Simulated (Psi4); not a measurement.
# MP2/cc-pwCVQZ (density fitting, density fitting for correlation, sweep point 8) run of HNO2 (nitrous acid)

Aim: the vertical electron affinity of HNO2 (nitrous acid) at MP2/cc-pwCVQZ (density fitting, density fitting for correlation, sweep point 8), from 2 runs. 

The results are computed with Psi4 1.11.

**Experimental background.**

Nitrous acid has planar trans and cis conformers, which need separate calculations. For the ideal gas at 0 K, a reference work gives formation enthalpies from the elements of $-17.37 \pm 0.32$ kcal/mol (trans) and $-16.85 \pm 0.32$ kcal/mol (cis) [1]. Another compilation gives $-78.66$ and $-76.57$ kJ/mol, respectively, for the gas [2]; these fit room temperature rather than 0 K, since the thermal shift makes the formation enthalpy more negative by roughly 6 kJ/mol. Both place trans lower, by $0.52$ kcal/mol [1] and $2.09$ kJ/mol [2]. Zero-point energy makes the 0 K formation enthalpies less negative than static reaction energies, by roughly 5 kcal/mol. The total dipole moment of the gas-phase cis conformer is compiled as $1.423$ D [4].

Infrared spectra were taken at 11 K in solid argon, on material sublimed from electron-irradiated ice and redeposited with the argon; both conformers were identified by comparison with literature band positions [3]. The trans lines include the O–H stretch at $3568.4$ cm$^{-1}$, the N=O stretch at $1688.1$ cm$^{-1}$ and, as the lower member of a close pair, the N–O–H bend at $1263.8$ cm$^{-1}$ [3]. For cis, the N=O stretch lies at $1632.8$ cm$^{-1}$ and the N–O stretch at $850.2$ cm$^{-1}$ [3]. These are anharmonic fundamentals of a molecule held in a matrix. A harmonic calculation should place the O–H stretch higher, by roughly 200 cm$^{-1}$, mostly through anharmonicity, with a smaller contribution from the lowering of this mode by argon.

Sources

[1] a printed reference work, on enthalpies of formation of small gas molecules
[2] a printed reference work, on thermochemical data and chemical exergy of inorganic compounds
[3] "VIZSLA -- Versatile Ice Zigzag Sublimation Setup for Laboratory Astrochemistry" (2021, arXiv:2107.00445)
[4] a printed reference work, on electric dipole moments of small molecules

The runs below aren't set against these values.

**1. The structure to begin with**

The species is HNO2 (4 atoms), meant as a singlet with charge 0. As SMILES, `O=NO`. Geometry: relaxed at GFN2-xTB.

Bond lengths: O1–N2 1.181 Å, N2–O3 1.392 Å, O3–H4 0.968 Å. Angles: O1–N2–O3 113.7°, N2–O3–H4 106.9°.

**2. The energy at MP2/cc-pwCVQZ (density fitting, density fitting for correlation, sweep point 8)**

File calc.dat:

```
memory 1600 mb

molecule mol {
  0 1
  O      0.80256669     0.08634159     2.78037294
  N      0.60340845    -0.77747112     0.73185313
  O     -0.67514245     0.78595599    -0.95499199
  H     -0.73081378    -0.09482646    -2.55723408
  units bohr
  symmetry c1
}

set {
  puream true
  scf_type df
  num_frozen_docc 0
}

e_tot, wfn = energy('mp2/cc-pwCVQZ', return_wfn=True)
```

Launch:

```console
$ psi4 -n 1 calc.dat calc.out
```

calc.out:

```text
[...]
  Running in c1 symmetry.
[...]
  Nuclear repulsion =   69.815417200840841
[...]
  Multiplicity = 1
[...]
  Nalpha       = 12
  Nbeta        = 12
[...]
    Number of basis functions: 282
[...]
   @DF-RHF iter   1:  -204.64422316906666   -7.31465e-01   1.75192e-03 DIIS/ADIIS
[...]
   @DF-RHF iter  13:  -204.73716189346266   -1.35856e-11   1.95224e-09 DIIS
[...]
    Orbital Energies [Eh]
    ---------------------
    Doubly Occupied:
       1A    -20.653279     2A    -20.642617     3A    -15.789940
       4A     -1.596149     5A     -1.411337     6A     -0.951356
       7A     -0.788878     8A     -0.729059     9A     -0.682513
      10A     -0.619798    11A     -0.527367    12A     -0.456296
[...]
  @DF-RHF Final Energy:  -204.73716189346266
   => Energetics <=
    Nuclear Repulsion Energy =             69.8154172008408409
    One-Electron Energy =                -419.4079759951803226
    Two-Electron Energy =                 144.8553969008768263
    Total Energy =                       -204.7371618934626554
[...]
 Multipole Moments:
 ------------------------------------------------------------------------------------
     Multipole            Electronic (a.u.)      Nuclear  (a.u.)        Total (a.u.)
 ------------------------------------------------------------------------------------
 L = 1.  Multiply by 2.5417464519 to convert [e a0] to [Debye]
 Dipole X            :          0.3636144           -0.4668098           -0.1031955
 Dipole Y            :         -0.2801969           -0.0751991           -0.3553960
 Dipole Z            :          0.7447545           -1.6570138           -0.9122593
 Magnitude           :                                                    0.9844656
[...]
```

Run time: 9 s. Hardware: 1 thread of AMD EPYC 7R43 (Zen 3), shared host; peak memory 0.63 GiB.

**3. The doublet anion**

File calc.inp:

```
memory 1600 mb

molecule system {
  -1 2
  O      0.80256669     0.08634159     2.78037294
  N      0.60340845    -0.77747112     0.73185313
  O     -0.67514245     0.78595599    -0.95499199
  H     -0.73081378    -0.09482646    -2.55723408
  units bohr
  symmetry c1
}

set basis cc-pwCVQZ
set reference uhf
set puream true
set scf_type df
set num_frozen_docc 0
set maxiter 100

energy_value, wavefunction = energy('mp2', return_wfn=True)
print_variables()
```

Launch:

```console
$ psi4 calc.inp calc.out -n 1
```

calc.out:

```text
[...]
  Running in c1 symmetry.
[...]
  Nuclear repulsion =   69.815417200840841
[...]
  Multiplicity = 2
[...]
  Nalpha       = 13
  Nbeta        = 12
[...]
    Number of basis functions: 282
[...]
   @DF-UHF iter   1:  -204.58640672160158   -6.73649e-01   1.86897e-03 ADIIS/DIIS
[...]
   @DF-UHF iter  14:  -204.70946463016404   -8.72546e-11   9.38749e-09 DIIS
[...]
   @S^2 Observed:                7.688048606E-01
[...]
    Orbital Energies [Eh]
    ---------------------
    Alpha Occupied:
       1A    -20.332631     2A    -20.263628     3A    -15.373389
       4A     -1.256635     5A     -1.098165     6A     -0.651955
       7A     -0.463965     8A     -0.443127     9A     -0.398266
      10A     -0.289646    11A     -0.278505    12A     -0.121932
      13A     -0.047015
    Alpha Virtual:
      14A      0.304820    15A      0.532836    16A      0.563744
      17A      0.673659    18A      0.686246    19A      0.696996
      20A      0.747267    21A      0.771696    22A      0.822731
      23A      0.823965    24A      0.839809    25A      0.864070
[...]
  @DF-UHF Final Energy:  -204.70946463016404
   => Energetics <=
    Nuclear Repulsion Energy =             69.8154172008408409
    One-Electron Energy =                -427.5310351915150022
    Two-Electron Energy =                 153.0061533605101260
    Total Energy =                       -204.7094646301640353
  UHF NO Occupations:
  HONO-2 :   11  A 1.9970763
  HONO-1 :   12  A 1.9948729
[...]
 Multipole Moments:
 ------------------------------------------------------------------------------------
     Multipole            Electronic (a.u.)      Nuclear  (a.u.)        Total (a.u.)
 ------------------------------------------------------------------------------------
 L = 1.  Multiply by 2.5417464519 to convert [e a0] to [Debye]
 Dipole X            :          0.2065509           -0.4668098           -0.2602589
 Dipole Y            :         -0.0390726           -0.0751991           -0.1142717
 Dipole Z            :          0.6165843           -1.6570138           -1.0404295
 Magnitude           :                                                    1.0785575
[...]
```

Wall time 14 s (1 thread of AMD EPYC 7R43 (Zen 3), shared host); peak memory 0.61 GiB.

**4. Outcome**

At MP2/cc-pwCVQZ (density fitting, density fitting for correlation, sweep point 8):

| quantity | value |
| --- | --- |
| singlet HNO2: total energy | -205.64405 Eh |
| singlet HNO2: HOMO energy (Hartree–Fock orbitals) | -12.42 eV |
| singlet HNO2: LUMO energy (Hartree–Fock orbitals) | 2.62 eV |
| singlet HNO2: HOMO–LUMO gap (Hartree–Fock orbitals) | 15.03 eV |
| singlet HNO2: correlation energy | -906.9 mEh |
| doublet anion: total energy | -205.61048 Eh |
| doublet anion: HOMO energy (Hartree–Fock orbitals) (highest over α and β) | -1.28 eV |
| doublet anion: LUMO energy (Hartree–Fock orbitals) (lowest over α and β) | 8.29 eV |
| doublet anion: correlation energy | -901.0 mEh |
| doublet anion: ⟨S²⟩ of the reference determinant | 0.769 |
| vertical electron affinity (to the doublet anion) | -0.914 eV |

In words: The anion lies 0.91 eV (88.1 kJ/mol) above the neutral: the electron isn't bound at this level, and such a value depends on the basis. Without diffuse functions anions come out too high.
